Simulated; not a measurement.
# Ytterbium, fcc under RPBE: ground state and equation of state

What does RPBE give for ytterbium in the fcc structure? We relax it, solve it on a dense k-mesh, switch on spin-orbit coupling, then scale the cell to 7 volumes from 88 to 112 % of the relaxed one and try a fit of the equation of state. The start is ferromagnetic. The k-meshes are 10×10×10 for the relaxation; 17×17×17 for the dense run; 10×10×10 for spin-orbit coupling; 17×17×17 for the volumes. It starts from a deposited cell (COD).

Method: DFT RPBE, plane waves (420 eV) with PAW, scalar-relativistic; PBE-made PAW files.

### Step 1. The system as given

It takes space group Fm-3m (No. 225, cubic). The conventional cell has a = 5.486 Å, b = 5.486 Å, c = 5.486 Å, α = 90.00°, β = 90.00°, γ = 90.00°. Yb (site symmetry m-3m) has 12 Yb at 3.88 Å as nearest neighbours.

Structure file:

```cif
data_structure
_symmetry_space_group_name_H-M 'Fm-3m'
_symmetry_Int_Tables_number 225
_cell_length_a 5.4862
_cell_length_b 5.4862
_cell_length_c 5.4862
_cell_angle_alpha 90.000
_cell_angle_beta 90.000
_cell_angle_gamma 90.000
_cell_volume 165.13
loop_
_atom_site_label
_atom_site_type_symbol
_atom_site_symmetry_multiplicity
_atom_site_Wyckoff_symbol
_atom_site_fract_x
_atom_site_fract_y
_atom_site_fract_z
_atom_site_occupancy
Yb1 Yb 4 a 0.00000 0.00000 0.00000 1
```

Starting moments (μB): +1.

### Step 2. Relaxation of the cell

Contents of input.yaml:

```yaml
crystal:
  lattice:
    - [0.0, 2.7431, 2.7431]
    - [2.7431, 0.0, 2.7431]
    - [2.7431, 2.7431, 0.0]
  atoms:
    - { symbol: Yb, position: [0.0, 0.0, 0.0], spin: 1.0 }
hamiltonian:
  xc: rpbe
  pseudopotentials:
    kind: paw
    paw:
      Yb: "pseudopotentials/Yb.paw"
basis:
  ecutwfc: 420
  fft_grid_basis: typed
kpoints:
  mp_grid: { grid: [10, 10, 10], shift: [0, 0, 0] }
magnetization:
  spin_polarized: true
scf:
  occupations: { method: fermi_dirac, width: 0.05 }
relax:
  max_steps: 60
  f_tol: 0.01
  cell: {}
```

Further steps of the session: Dense single point; Spin-orbit coupling switched on; At 88 % of the relaxed volume; At 92 % of the relaxed volume; At 96 % of the relaxed volume; At 100 % of the relaxed volume; At 104 % of the relaxed volume; At 108 % of the relaxed volume; At 112 % of the relaxed volume.

**Question.** What will these runs give? Wanted: space group; conventional cell; volume; shortest distance; gap on the mesh; magnetic state; V₀, B₀, B₀′.

**Answer**, as computed:

| quantity | value |
| --- | --- |
| space group (spins left aside) | Fm-3m (No. 225) |
| conventional cell | a = 5.368 Å |
| volume | 38.674 Å³/atom |
| shortest distance | 3.796 Å |
| against the deposited volume | -6.3 % (41.281 Å³/atom) |
| gap on the mesh | none (levels filled in part) |
| magnetic state | non-magnetic |
| V₀, B₀, B₀′ | 38.482 Å³/atom, 16.8 GPa, 4.0 |

What this shows: The volume comes out 6.3 % smaller than measured. Semilocal functionals tend to let ytterbium's f shell bond, which shrinks the cell. The moments die out: the run ends non-magnetic. Levels at the Fermi energy are filled in part, as in a metal. Totals with and without spin-orbit coupling (-15.9 eV/atom apart) can't be read as binding, since the two-component data shift the zero of energy. B₀ comes out at 16.8 GPa, a soft solid.

**Sources of the measured values.**

The values below are for the bulk metal and come from reference works; they serve as general checks rather than fine tests. The cubic lattice constant is 5.4848 Å at 297 K [1] and 5.481 Å at room temperature [2], a difference of 0.004 Å. Thermal expansion makes the room-temperature cell larger than a static one by roughly 0.03 Å, far more than that difference. The density is given as 6.972 g/cm³ [3], 6.977 g/cm³ [4] and 6.98 g/cm³ [5], in keeping with these cells.

The enthalpy of atomization at 298 K is 152.009 kJ/mol [7] or 152.1 kJ/mol [10]. The standard entropy at 298 K is 59.831 J/(mol K) [7], 59.9 J/(mol K) [8] or 14.31 cal/(mol K) [6]; in common units the three agree within 0.1 J/(mol K). The first carries the label alpha [7], a name now usually kept for the hexagonal low-temperature form, but the cubic form is the stable one at 298 K, so the value probably belongs to it. The heat capacity at constant pressure is 6.39 cal/(mol K) at 298.15 K [6]. The change from the β phase to the body-centred cubic γ phase, which takes place on heating to roughly 800 °C, absorbs 1.75 kJ/mol [8].

Two sublimation enthalpies need care. The value of 36.479 kcal/mol at 0 K [6] probably belongs to the hexagonal phase, which is stable at low temperature, although it lies within 1 kJ/mol of the atomization enthalpies above. The value of 155.6 kJ/mol [9] is about 3.5 kJ/mol higher than the atomization enthalpies above; the compilations differ here, and the choice between them stays open.

Sources

[1] a printed reference work, on crystal structure data of rare earth metals
[2] a printed reference work, on close-packed crystal structures of the elements
[3] a printed reference work, on nodularising agents and rare earths for cast iron
[4] a printed reference work, on physical and magnetic constants of rare-earth metals
[5] a printed reference work, on magnetic properties of rare earth metals
[6] a printed reference work, on thermochemical properties of inorganic compounds and elements
[7] a printed reference work, on thermochemical data of inorganic substances
[8] a printed reference work, on thermodynamic properties of rare-earth metals
[9] a printed reference work, on thermodynamic data of lanthanide elements and compounds
[10] a printed reference work, on atomization energies and heats of formation in teaching

Run times: 10 timed runs behind this needed 5.6 to 24 s of wall time each (median 6.4 s), on 4 threads (processor not recorded). Of these: RPBE equation of state (7 runs), 5.6 to 6.7 s each; RPBE relaxation, 8.7 s. Each time covers all that its run computed. The program was a development build.
